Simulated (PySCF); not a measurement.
**S2O (SMILES O=S=S) at PBE/STO-6G**

What is the vertical ionisation energy of S2O at PBE/STO-6G? The job is set up through a Python script.

The calculation is run with PySCF 2.14.0.

8 further runs of the same task are left out: 8 set aside as unsound or not needed.

**What is known from experiment.**

The species is the bent gas-phase molecule with the atom order S–S–O; all the values are compiled ones from reference works. Its geometry comes from infrared and microwave spectroscopy and is given under several definitions of structure, which treat zero-point vibration differently and so need not coincide. The S–O distance is 1.45621 ± 0.00013 Å as the equilibrium value r_e, 1.4554 ± 0.0003 Å in the mass-dependent structure r_m^ρ, 1.4586 ± 0.0019 Å in the substitution structure r_s and 1.457 ± 0.015 Å in the effective structure r_0 [4]. These span about 0.003 Å, and the gap of 0.0008 Å between r_e and r_m^ρ exceeds their combined uncertainties. For comparison with a computed energy minimum, r_e is the appropriate S–O distance, since the other three are not defined at the minimum. The S–S distance is 1.8840 ± 0.0002 Å (r_m^ρ), 1.8852 ± 0.0022 Å (r_s) and 1.887 ± 0.012 Å (r_0) [4], three values that agree within their uncertainties. Of these, r_m^ρ is designed to approximate the equilibrium distance most closely, but the S–O results show that it can depart from r_e by more than its quoted error. The S–S–O angle depends little on the definition: it is 117.876 ± 0.004° at equilibrium, 117.89 ± 0.01° for r_m^ρ, 117.91 ± 0.17° for r_s and 118.01 ± 0.43° for r_0 [4], while another compilation gives an r_0 angle of 118° [3].

The rotational constants from rotational spectroscopy, in the A-reduction, are A = 41915.44 MHz, B = 5059.1 MHz and C = 4507.16 MHz [6]. A second compilation lists A₀ = 1.398 cm⁻¹, B₀ = 0.169 cm⁻¹ and C₀ = 0.150 cm⁻¹ for the ground vibrational level [3], and the two sets agree after conversion of units, to the digits given. With B and C close together and A much larger, the molecule is a near-prolate asymmetric top. The total electric dipole moment is 1.47 D [5]. The first ionisation energy of the SSO isomer is 10.584 ± 0.005 eV [2]. The enthalpy of formation of the ideal gas from the elements at 0 K is −12.75 ± 0.25 kcal/mol [1]. This enthalpy includes the molecule's zero-point energy, roughly 3 kcal/mol, which has to be added to a static electronic energy, with the corresponding terms for the elements, before the two are compared.

Sources

[1] a printed reference work, on enthalpies of formation of small gas molecules
[2] a printed reference work, on ionisation energies of gas-phase atoms and small molecules
[3] a printed reference work, on rotational constants and geometry of small molecules
[4] a printed reference work, on Structures of small inorganic molecules from spectroscopy
[5] a printed reference work, on electric dipole moments of small molecules
[6] a printed reference work, on rotational and centrifugal distortion constants of asymmetric rotors

The runs below aren't set against these values.

### 1 Starting point

S2O: 3 atoms, total charge 0, spin state singlet. SMILES: `O=S=S`. The shape is that of a PBE0-D4/def2-TZVP optimisation.

Bond lengths: O1–S2 1.453 Å, S2–S3 1.880 Å. Angles: O1–S2–S3 117.8°.

### 2 A single-point energy at PBE/STO-6G

File input.py:

```python
from pyscf import gto, dft

mol = gto.Mole()
mol.atom = 'O 0.451630 1.204020 0.493170; S 0.529120 -0.205510 0.148940; S -0.980740 -0.998510 -0.642110'
mol.charge = 0
mol.max_memory = 1860
mol.verbose = 4
mol.basis = 'sto-6g'
mol.build()

mf = dft.RKS(mol)
mf.xc = 'pbe'
mf.grids.level = 5
mf.conv_tol = 1e-10
mf.kernel()
if not mf.converged:
    mf = mf.newton().run(mf.mo_coeff, mf.mo_occ)

energy = mf.e_tot
print('Final energy', energy)
```

Started as:

```
OMP_NUM_THREADS=1 python input.py
```

Standard output:

```text
PySCF version 2.14.0

[INPUT] num. atoms = 3
[INPUT] num. electrons = 40
[INPUT] charge = 0
[INPUT] spin (= nelec alpha-beta = 2S) = 0
[INPUT] symmetry False subgroup None
[INPUT] Mole.unit = angstrom
[INPUT] Symbol           X                Y                Z      unit          X                Y                Z       unit  Magmom
[INPUT]  1 O      0.451630000000   1.204020000000   0.493170000000 AA    0.853457009637   2.275268048499   0.931956232852 Bohr   0.0
[INPUT]  2 S      0.529120000000  -0.205510000000   0.148940000000 AA    0.999891887030  -0.388357615859   0.281455808993 Bohr   0.0
[INPUT]  3 S     -0.980740000000  -0.998510000000  -0.642110000000 AA   -1.853329999406  -1.886910432639  -1.213412041844 Bohr   0.0

nuclear repulsion = 142.34172430843
number of shells = 13
number of NR pGTOs = 138
number of NR cGTOs = 23
basis = sto-6g
ecp = {}

******** <class 'pyscf.dft.rks.RKS'> ********
method = RKS
initial guess = minao
damping factor = 0
level_shift factor = 0
DIIS = <class 'pyscf.scf.diis.CDIIS'>
diis_start_cycle = 1
diis_space = 8
diis_damp = 0
SCF conv_tol = 1e-10
SCF conv_tol_grad = None
SCF max_cycles = 50
direct_scf = True
direct_scf_tol = 1e-13
XC library pyscf.dft.libxc version 7.0.0
    S. Lehtola, C. Steigemann, M. J.T. Oliveira, and M. A.L. Marques.,  SoftwareX 7, 1–5 (2018)
XC functionals = pbe
    J. P. Perdew, K. Burke, and M. Ernzerhof.,  Phys. Rev. Lett. 77, 3865 (1996)
    J. P. Perdew, K. Burke, and M. Ernzerhof.,  Phys. Rev. Lett. 78, 1396 (1997)
    J. P. Perdew, K. Burke, and M. Ernzerhof.,  Phys. Rev. Lett. 77, 3865 (1996)
    J. P. Perdew, K. Burke, and M. Ernzerhof.,  Phys. Rev. Lett. 78, 1396 (1997)
radial grids:
    Treutler-Ahlrichs [JCP 102, 346 (1995); DOI:10.1063/1.469408] (M4) radial grids

becke partition: Becke, JCP 88, 2547 (1988); DOI:10.1063/1.454033
pruning grids: <function nwchem_prune>
grids dens level: 5
symmetrized grids: False
atomic radii adjust function: <function treutler_atomic_radii_adjust>
small_rho_cutoff = 0
Set gradient conv threshold to 1e-05
Initial guess from minao.
tot grids = 129080
init E= -868.383116183061
  HOMO = -0.243260318471815  LUMO = -0.148211612349272  gap/eV = 2.58641
cycle= 1 E= -867.681865043332  delta_E= 0.701  |g|= 0.78  |ddm|= 3.09
  HOMO = 0.0586124635668157  LUMO = 0.163684689404385  gap/eV = 2.85916
cycle= 2 E= -864.370828644161  delta_E= 3.31  |g|= 3.03  |ddm|=  5.2
  HOMO = 0.012164320381542  LUMO = 0.0393903015033191  gap/eV = 0.74086
cycle= 3 E= -866.91173855326  delta_E= -2.54  |g|= 1.45  |ddm|= 5.17
  HOMO = -0.0521442652579974  LUMO = 0.00413985886274654  gap/eV = 1.53157
cycle= 4 E= -867.83819886057  delta_E= -0.926  |g|= 0.537  |ddm|= 2.96
  HOMO = -0.0601565664458575  LUMO = -0.00710713073326014  gap/eV = 1.44355
cycle= 5 E= -867.896646195565  delta_E= -0.0584  |g|= 0.318  |ddm|= 0.304
  HOMO = -0.0644674883490614  LUMO = -0.0122933855290015  gap/eV = 1.41973
cycle= 6 E= -867.923347474759  delta_E= -0.0267  |g|= 0.112  |ddm|= 0.259
  HOMO = -0.0629879476159329  LUMO = -0.0154399880023792  gap/eV = 1.29385
cycle= 7 E= -867.922651133263  delta_E= 0.000696  |g|= 0.122  |ddm|= 0.345
  HOMO = -0.0639939534760997  LUMO = -0.0141584009457895  gap/eV = 1.35609
cycle= 8 E= -867.927867262909  delta_E= -0.00522  |g|= 0.00144  |ddm|= 0.175
  HOMO = -0.0640148469699937  LUMO = -0.0141007684914927  gap/eV = 1.35823
cycle= 9 E= -867.927868143687  delta_E= -8.81e-07  |g|= 0.000238  |ddm|= 0.00258
  HOMO = -0.0640233969948755  LUMO = -0.0140989538011708  gap/eV = 1.35851
cycle= 10 E= -867.927868165689  delta_E= -2.2e-08  |g|= 4.08e-05  |ddm|= 0.000366
  HOMO = -0.0640223789989092  LUMO = -0.0140972604640793  gap/eV = 1.35853
cycle= 11 E= -867.927868166232  delta_E= -5.43e-10  |g|= 3.91e-06  |ddm|= 4.9e-05
  HOMO = -0.0640224309953257  LUMO = -0.0140972323119806  gap/eV = 1.35853
cycle= 12 E= -867.927868166237  delta_E= -4.55e-12  |g|= 1.78e-07  |ddm|= 5.43e-06
  HOMO = -0.0640224487977522  LUMO = -0.0140972135862218  gap/eV = 1.35853
Extra cycle  E= -867.927868166236  delta_E= 4.55e-13  |g|= 1.46e-06  |ddm|= 2.37e-06
converged SCF energy = -867.927868166236
Final energy -867.9278681662361
```

Wall time 3.9 s (1 thread of Arm Neoverse V1, shared host); peak memory 0.21 GiB.

### 3 The doublet cation, same level

File run.py:

```python
from pyscf import gto, dft

molecule = gto.M(
    atom='O 0.451630 1.204020 0.493170; S 0.529120 -0.205510 0.148940; S -0.980740 -0.998510 -0.642110',
    verbose=3,
    charge=1,
    max_memory=1860,
    basis='sto-6g',
    spin=1,
)

myscf = dft.UKS(molecule, xc='pbe')
myscf.conv_tol = 1e-10
myscf.grids.level = 5
myscf.kernel()
if not myscf.converged:
    myscf = myscf.newton().run(myscf.mo_coeff, myscf.mo_occ)

etot = myscf.e_tot
print('Final energy', etot)
```

Started as:

```
OMP_NUM_THREADS=1 python run.py
```

Standard output:

```text
converged SCF energy = -867.690572163937  <S^2> = 0.75708214  2S+1 = 2.0070696
Final energy -867.6905721639366
```

It took 6.9 s on 1 thread of Arm Neoverse V1, shared host; peak memory 0.22 GiB.

### 4 What came out

Level: PBE/STO-6G.

```
                                          quantity          value
                         singlet S2O: total energy  -867.92787 Eh
                        singlet S2O: dipole moment         1.02 D
                          singlet S2O: HOMO energy       -1.74 eV
                          singlet S2O: LUMO energy       -0.38 eV
                        singlet S2O: HOMO–LUMO gap        1.36 eV
                      doublet cation: total energy  -867.69057 Eh
doublet cation: HOMO energy (highest over α and β)      -11.87 eV
 doublet cation: LUMO energy (lowest over α and β)      -11.09 eV
                              doublet cation: ⟨S²⟩          0.757
vertical ionisation energy (to the doublet cation)       6.457 eV
```

**Reading.** The vertical ionisation energy comes to 6.46 eV (623 kJ/mol). The negative HOMO energy of the first species, 1.74 eV, lies 4.72 eV below that difference. In a minimal basis such a difference can be off by several eV, whatever the method. Mulliken charges (singlet S2O) run from -0.33 on O1 to +0.45 on S2; they depend strongly on the basis. Mulliken charges (doublet cation) run from -0.11 on O1 to +0.71 on S2; they depend strongly on the basis.
